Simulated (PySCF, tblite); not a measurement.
# CHN: fragmentation of the cation

Wanted: fragmentation of the cation for CHN (`C#N`).

Computed with tblite 0.8.0 and PySCF 2.14.0 and routines of our own; the level stands in each step. Atoms count from 0.

**Measured values to compare with.**

In solid argon at 5 K, infrared absorption places the bend of HCN at 720.9 ± 0.2 cm⁻¹, the C–N stretch of the isolated molecule at 2093.1 cm⁻¹ and the C–H stretch at 3305.5 ± 0.2 cm⁻¹ [3]. Gaseous HCN formed by 193 nm photolysis of methyl cyanoformate emits near 700 cm⁻¹ (bend), 1410 cm⁻¹ (bend overtone) and 3310 cm⁻¹ (C–H stretch), bands that emerge only after spectral reconstruction [1]. The two C–H positions agree within the 12 cm⁻¹ resolution of the emission spectra. The difference in the bend is no measure of the matrix shift, as the emission band lies at the edge of the detected range and the gas-phase fundamental is roughly 710 cm⁻¹. A harmonic calculation should place the C–H stretch roughly 130 cm⁻¹ above the observed fundamental. In circumstellar gas around V4334 Sgr, low-resolution absorption features at 14.03 and 14.14 µm are assigned to the 2ν₂–ν₂ hot band of H¹²CN and the Q branch of H¹³CN [2].

For HCN in a large excess of solid NH₃, isothermal infrared kinetics between 60 and 105 K give an Arrhenius activation energy of 2.7 ± 0.4 kJ/mol for the formation of NH₄⁺CN⁻, with a prefactor of only 0.016 s⁻¹ [4]. So small a prefactor suggests an effective energy for the ice, not the barrier of an elementary gas-phase step.

Sources

[1] "Predissociation of methyl cyanoformate: The HCN and HNC channels" (2016, arXiv:1606.06230)
[2] "The infrared view of dust and molecules around V4334 Sgr (Sakurai's Object): a 20-year retrospective" (2020, arXiv:2002.00907)
[3] "Cyanides, Isocyanides, and Hydrides of Zn, Cd and Hg from Metal Atom and HCN Reactions: Matrix Infrared Spectra and Electronic Structure Calculations" (2021, doi:10.1002/cphc.202100011)
[4] "The thermal reactivity of HCN and NH3 in interstellar ice analogues" (2012, arXiv:1210.7066)

The values used for the comparison:

A printed reference work, monograph reports, for the gas of CHN: ionisation energy 13.6 eV (vertical).

NIST CCCBDB values in ase.data.cccbdb_ip reports, for the gas of CHN: ionisation energy 13.6 eV (adiabatic).

The results are compared with them further down.

### Step 1. The starting structure

3 atoms, charge 0, multiplicity 1; geometry from: start built from the parent or by distance geometry.

### Step 2. Relaxing the molecule with GFN2-xTB

Job settings and geometry (Å):

```
{"job": {"kind": "relax", "xc": "GFN2-xTB", "basis": "xTB"}, "charge": 0, "multiplicity": 1}
C     -0.012400    -0.002900    -0.005300
N      1.116800     0.022400    -0.023000
H     -1.081400    -0.024600     0.003200
```

Run with:

```console
$ OMP_NUM_THREADS=1 python redox_run.py task.json out
```

This one command runs all jobs of the session in turn.

Standard output:

```text
step      E/eV     max force
  0    -149.76696    1.444
  1    -149.71983    3.930
  2    -149.77313    0.131
  3    -149.77323    0.029
  4    -149.77325    0.018
  5    -149.77326    0.013
  6    -149.77327    0.012
  7    -149.77327    0.005
```

Along the way: (the energy doesn't fall at every step)

```
step  energy from step 0 (eV)  largest force (eV/Å)
   0                   0.0000                1.4442
   1                   0.0471                3.9298
   2                  -0.0062                0.1307
   3                  -0.0063                0.0288
   4                  -0.0063                0.0183
   5                  -0.0063                0.0127
   6                  -0.0063                0.0122
   7                  -0.0063                0.0050
```

Distances of close pairs at the start and the end, largest changes first:

```
 bond  before (Å)  after (Å)  change (Å)
C0–H2       1.069      1.058      -0.011
C0–N1       1.130      1.138      +0.008
```

The next job starts from the end point, and lists it.

### Step 3. Vibrational analysis with GFN2-xTB

Job settings and geometry (Å):

```
{"job": {"kind": "ir", "xc": "GFN2-xTB", "basis": "xTB"}, "charge": 0, "multiplicity": 1}
C     -0.018772    -0.002262    -0.008037
N      1.118531     0.022113    -0.021687
H     -1.076797    -0.024927     0.004618
```

Standard output:

```text
mode    cm-1     km/mol
  1     776.5     10.30
  2     776.6     10.30
  3    2295.5     25.50
  4    3288.1      9.23
ZPE 42.687  H(298)-E 51.812  G(298)-E -8.127 kJ/mol  S 201.04 J/(mol K)
```

Which atoms move in the most intense modes:

```
cm⁻¹  km/mol                      atoms
 776    10.3           H2 73 %, C0 23 %
 777    10.3           H2 73 %, C0 23 %
2296    25.5  N1 47 %, C0 40 %, H2 13 %
3288     9.2           H2 83 %, C0 15 %
```

### Step 4. Geometry optimisation at PBE0-D3(BJ)/def2-SVP

Job settings and geometry (Å):

```
{"job": {"xc": "PBE0", "basis": "def2-SVP", "d3": "d3bj", "grid": 1, "kind": "geom"}, "charge": 0, "multiplicity": 1}
C     -0.018772    -0.002262    -0.008037
N      1.118531     0.022113    -0.021687
H     -1.076797    -0.024927     0.004618
```

Standard output:

```text
step   0  E = -93.23654103  max force = 0.042475
step   1  E = -93.23750402  max force = 0.002247
step   2  E = -93.23750704  max force = 0.000301
optimisation converged
```

It took 0.89 s on 1 thread of Arm Neoverse V1, shared host.

Relaxation path:

```
step  energy from step 0 (eV)  largest force component (eV/Å)
   0                   0.0000                          2.1842
   1                  -0.0262                          0.1155
   2                  -0.0263                          0.0155
```

Distances of close pairs at the start and the end, largest changes first:

```
 bond  before (Å)  after (Å)  change (Å)
C0–H2       1.058      1.079      +0.021
C0–N1       1.138      1.154      +0.016
```

The final coordinates are the input of the step that follows.

```
                         at the end point           value
  point group (found at 0.08 Å tolerance)           Cinfv
rotational constants (GHz, main isotopes)  44.291, 44.291
                        dipole moment (D)            2.90
```

### Step 5. Harmonic vibrations (CHN): PBE0-D3(BJ)/def2-SVP

Job settings and geometry (Å):

```
{"job": {"xc": "PBE0", "basis": "def2-SVP", "d3": "d3bj", "grid": 2, "kind": "hessian"}, "charge": 0, "multiplicity": 1}
C     -0.017268    -0.002243    -0.008052
N      1.136236     0.023059    -0.022237
H     -1.096317    -0.025846     0.005178
```

Standard output:

```text
coarse grid: 2768 points
cycle   1  E = -93.1920722426  dE =  1.063e-01  |g| = 3.564e-01  |ddm| = 1.897e+00
cycle   2  E = -93.0577535337  dE =  1.343e-01  |g| = 8.472e-01  |ddm| = 7.836e-01
cycle   3  E = -93.2264097905  dE = -1.687e-01  |g| = 3.414e-02  |ddm| = 5.357e-01
cycle   4  E = -93.2267039611  dE = -2.942e-04  |g| = 1.288e-02  |ddm| = 4.391e-02
cycle   5  E = -93.2267452787  dE = -4.132e-05  |g| = 7.294e-04  |ddm| = 1.258e-02
cycle   6  E = -93.2267454107  dE = -1.319e-07  |g| = 2.018e-04  |ddm| = 7.943e-04
final grid: 27576 points
cycle   7  E = -93.2375129482  dE = -4.583e-06  |g| = 2.168e-03  |ddm| = 6.963e-03
cycle   8  E = -93.2375128544  dE =  9.372e-08  |g| = 2.427e-03  |ddm| = 3.953e-03
cycle   9  E = -93.2375139335  dE = -1.079e-06  |g| = 1.219e-03  |ddm| = 2.166e-03
cycle  10  E = -93.2375142682  dE = -3.347e-07  |g| = 2.263e-05  |ddm| = 7.860e-04
cycle  11  E = -93.2375142683  dE = -9.990e-11  |g| = 5.769e-06  |ddm| = 2.097e-05
converged SCF energy = -93.2375142683

mode    cm-1
  1     771.4
  2     771.4
  3    2241.9
  4    3475.4
ZPE 43.425  H(298)-E 52.559  G(298)-E -7.466 kJ/mol  S 201.33 J/(mol K)
```

It took 2.2 s on 1 thread of Arm Neoverse V1, shared host.

Zero-point energy 43.42 kJ/mol (xTB gave 42.69).

### Step 6. Relaxing the molecule with GFN2-xTB

This step treats CHN+ (doublet), labelled `C#[N+]` (the label fixes atoms and charge, not where charge and spin sit).

Job settings and geometry (Å):

```
{"job": {"kind": "relax", "xc": "GFN2-xTB", "basis": "xTB"}, "charge": 1, "multiplicity": 2}
C     -0.001000    -0.008400    -0.013300
N      1.125500     0.031700    -0.045300
H     -1.078900    -0.033500     0.008400
```

Standard output:

```text
step      E/eV     max force
  0    -132.25646    1.209
  1    -132.24237    2.910
  2    -132.26990    0.072
  3    -132.27003    0.028
  4    -132.27005    0.023
  5    -132.27008    0.019
  6    -132.27011    0.020
  7    -132.27012    0.009
```

Along the way: (the energy doesn't fall at every step)

```
step  energy from step 0 (eV)  largest force (eV/Å)
   0                   0.0000                1.2094
   1                   0.0141                2.9103
   2                  -0.0134                0.0721
   3                  -0.0136                0.0278
   4                  -0.0136                0.0230
   5                  -0.0136                0.0188
   6                  -0.0136                0.0201
   7                  -0.0137                0.0090
```

Close pairs (by a distance rule), those that changed most:

```
 bond  before (Å)  after (Å)  change (Å)
C0–H2       1.078      1.110      +0.032
C0–N1       1.128      1.125      -0.003
```

The final coordinates are the input of the step that follows.

### Step 7. Infrared spectrum with GFN2-xTB

Job settings and geometry (Å):

```
{"job": {"kind": "ir", "xc": "GFN2-xTB", "basis": "xTB"}, "charge": 1, "multiplicity": 2}
C      0.010310    -0.003573    -0.016580
N      1.134308     0.029728    -0.043968
H     -1.099005    -0.036260     0.010331
```

Standard output:

```text
mode    cm-1     km/mol
  1     623.3     82.79
  2     623.3     82.81
  3    2279.8    131.14
  4    2799.5    571.19
ZPE 37.837  H(298)-E 47.288  G(298)-E -16.538 kJ/mol  S 214.08 J/(mol K)
```

Which atoms move in the most intense modes:

```
cm⁻¹  km/mol                      atoms
 623    82.8           H2 71 %, C0 24 %
 623    82.8           H2 71 %, C0 24 %
2280   131.1  N1 40 %, H2 34 %, C0 26 %
2800   571.2           H2 62 %, C0 29 %
```

### Step 8. Relaxing the molecule at PBE0-D3(BJ)/def2-SVP

This step treats CHN+ (doublet), labelled `C#[N+]` (the label fixes atoms and charge, not where charge and spin sit).

Job settings and geometry (Å):

```
{"job": {"xc": "PBE0", "basis": "def2-SVP", "d3": "d3bj", "grid": 1, "kind": "geom"}, "charge": 1, "multiplicity": 2}
C      0.010310    -0.003573    -0.016580
N      1.134308     0.029728    -0.043968
H     -1.099005    -0.036260     0.010331
```

Standard output:

```text
step   0  E = -92.72589997  max force = 0.225552
step   1  E = -92.74243055  max force = 0.010173
step   2  E = -92.74253665  max force = 0.005099
step   3  E = -92.74255062  max force = 0.000789
step   4  E = -92.74255083  max force = 0.000042
optimisation converged
```

Wall time 1.5 s (1 thread of Arm Neoverse V1, shared host).

Step by step:

```
step  energy from step 0 (eV)  largest force component (eV/Å)
   0                   0.0000                         11.5984
   1                  -0.4498                          0.5231
   2                  -0.4527                          0.2622
   3                  -0.4531                          0.0406
   4                  -0.4531                          0.0022
```

Distances of close pairs at the start and the end, largest changes first:

```
 bond  before (Å)  after (Å)  change (Å)
C0–N1       1.125      1.212      +0.087
C0–H2       1.110      1.108      -0.002
```

The next job starts from the end point, and lists it.

```
                         at the end point           value
  point group (found at 0.08 Å tolerance)           Cinfv
rotational constants (GHz, main isotopes)  40.440, 40.440
                                     ⟨S²⟩           0.752
```

### Step 9. Harmonic vibrations (CHN+ (doublet), C#[N+]): PBE0-D3(BJ)/def2-SVP

Job settings and geometry (Å):

```
{"job": {"xc": "PBE0", "basis": "def2-SVP", "d3": "d3bj", "grid": 2, "kind": "hessian"}, "charge": 1, "multiplicity": 2}
C     -0.019465    -0.004756    -0.015939
N      1.191433     0.031268    -0.045658
H     -1.126729    -0.037505     0.011173
```

Standard output:

```text
coarse grid: 2768 points
cycle   1  E = -92.6868535783  dE =  4.984e-01  |g| = 2.637e-01  |ddm| = 1.327e+00
cycle   2  E = -92.6979352796  dE = -1.108e-02  |g| = 2.588e-01  |ddm| = 4.964e-01
cycle   3  E = -92.7223284386  dE = -2.439e-02  |g| = 1.424e-01  |ddm| = 2.939e-01
cycle   4  E = -92.7316686723  dE = -9.340e-03  |g| = 1.187e-02  |ddm| = 1.075e-01
cycle   5  E = -92.7317484245  dE = -7.975e-05  |g| = 1.897e-03  |ddm| = 1.165e-02
cycle   6  E = -92.7317514780  dE = -3.053e-06  |g| = 3.780e-04  |ddm| = 2.244e-03
final grid: 27576 points
cycle   7  E = -92.7425563811  dE = -4.156e-06  |g| = 1.028e-03  |ddm| = 4.125e-03
cycle   8  E = -92.7425563716  dE =  9.484e-09  |g| = 1.265e-03  |ddm| = 1.936e-03
cycle   9  E = -92.7425570736  dE = -7.019e-07  |g| = 4.599e-04  |ddm| = 1.160e-03
cycle  10  E = -92.7425572112  dE = -1.376e-07  |g| = 1.217e-04  |ddm| = 4.223e-04
cycle  11  E = -92.7425572772  dE = -6.601e-08  |g| = 4.836e-05  |ddm| = 4.855e-04
cycle  12  E = -92.7425572901  dE = -1.288e-08  |g| = 1.276e-05  |ddm| = 2.869e-04
cycle  13  E = -92.7425572906  dE = -4.295e-10  |g| = 3.214e-06  |ddm| = 4.647e-05
cycle  14  E = -92.7425572906  dE = -5.873e-11  |g| = 2.208e-06  |ddm| = 1.514e-05
converged SCF energy = -92.7425572906

mode    cm-1
  1     282.5
  2     750.9
  3    1960.6
  4    3206.2
ZPE 37.086  H(298)-E 47.172  G(298)-E -18.152 kJ/mol  S 219.10 J/(mol K)
```

Wall time 4.2 s (1 thread of Arm Neoverse V1, shared host).

Zero-point energy 37.09 kJ/mol (xTB gave 37.84).

### Step 10. Single point (CHN): wB97X-D3(BJ)/def2-TZVP

Geometry: PBE0-D3(BJ)/def2-SVP.

Job settings and geometry (Å):

```
{"job": {"kind": "sp", "xc": "wB97X", "basis": "def2-TZVP", "d3": "d3bj", "grid": 2}, "charge": 0, "multiplicity": 1}
C     -0.017268    -0.002243    -0.008052
N      1.136236     0.023059    -0.022237
H     -1.096317    -0.025846     0.005178
```

Standard output:

```text
coarse grid: 2768 points
cycle   1  E = -93.4448787525  dE =  7.624e-02  |g| = 4.297e-01  |ddm| = 1.378e+00
cycle   2  E = -93.4015397392  dE =  4.334e-02  |g| = 6.802e-01  |ddm| = 5.160e-01
cycle   3  E = -93.4951321910  dE = -9.359e-02  |g| = 3.334e-02  |ddm| = 2.930e-01
cycle   4  E = -93.4954202182  dE = -2.880e-04  |g| = 5.562e-03  |ddm| = 3.214e-02
cycle   5  E = -93.4954351166  dE = -1.490e-05  |g| = 1.408e-03  |ddm| = 9.910e-03
cycle   6  E = -93.4954358777  dE = -7.610e-07  |g| = 4.649e-04  |ddm| = 2.126e-03
final grid: 27576 points
cycle   7  E = -93.4895455670  dE = -1.096e-05  |g| = 1.078e-03  |ddm| = 1.655e-02
cycle   8  E = -93.4895457472  dE = -1.802e-07  |g| = 8.967e-04  |ddm| = 1.359e-03
cycle   9  E = -93.4895458848  dE = -1.375e-07  |g| = 3.528e-04  |ddm| = 5.300e-04
cycle  10  E = -93.4895459139  dE = -2.913e-08  |g| = 7.732e-05  |ddm| = 2.219e-04
cycle  11  E = -93.4895459156  dE = -1.727e-09  |g| = 1.300e-05  |ddm| = 7.354e-05
converged SCF energy = -93.4895459156
```

Run time: 0.53 s. Hardware: 1 thread of Arm Neoverse V1, shared host.

### Step 11. Single point (CHN+ (doublet)): wB97X-D3(BJ)/def2-TZVP

Geometry: PBE0-D3(BJ)/def2-SVP, that of another charge or spin state.

Job settings and geometry (Å):

```
{"job": {"kind": "sp", "xc": "wB97X", "basis": "def2-TZVP", "d3": "d3bj", "grid": 2}, "charge": 1, "multiplicity": 2}
C     -0.017268    -0.002243    -0.008052
N      1.136236     0.023059    -0.022237
H     -1.096317    -0.025846     0.005178
```

Standard output:

```text
final grid: 27576 points
cycle   1  E = -92.9766592186  dE = -4.486e-02  |g| = 1.727e-01  |ddm| = 3.355e-01
cycle   2  E = -92.9791054751  dE = -2.446e-03  |g| = 1.440e-01  |ddm| = 1.782e-01
cycle   3  E = -92.9871251880  dE = -8.020e-03  |g| = 2.679e-02  |ddm| = 7.648e-02
cycle   4  E = -92.9874181824  dE = -2.930e-04  |g| = 2.112e-03  |ddm| = 1.734e-02
cycle   5  E = -92.9874250604  dE = -6.878e-06  |g| = 7.771e-04  |ddm| = 6.432e-03
cycle   6  E = -92.9874268912  dE = -1.831e-06  |g| = 3.458e-04  |ddm| = 1.584e-03
cycle   7  E = -92.9874273250  dE = -4.338e-07  |g| = 1.364e-04  |ddm| = 8.752e-04
cycle   8  E = -92.9874273937  dE = -6.873e-08  |g| = 5.411e-05  |ddm| = 3.550e-04
cycle   9  E = -92.9874274053  dE = -1.159e-08  |g| = 1.462e-05  |ddm| = 1.640e-04
cycle  10  E = -92.9874274059  dE = -6.705e-10  |g| = 2.896e-06  |ddm| = 4.053e-05
converged SCF energy = -92.9874274059
```

Run time: 1 s. Hardware: 1 thread of Arm Neoverse V1, shared host.

(Continued in part 2 of 3.)
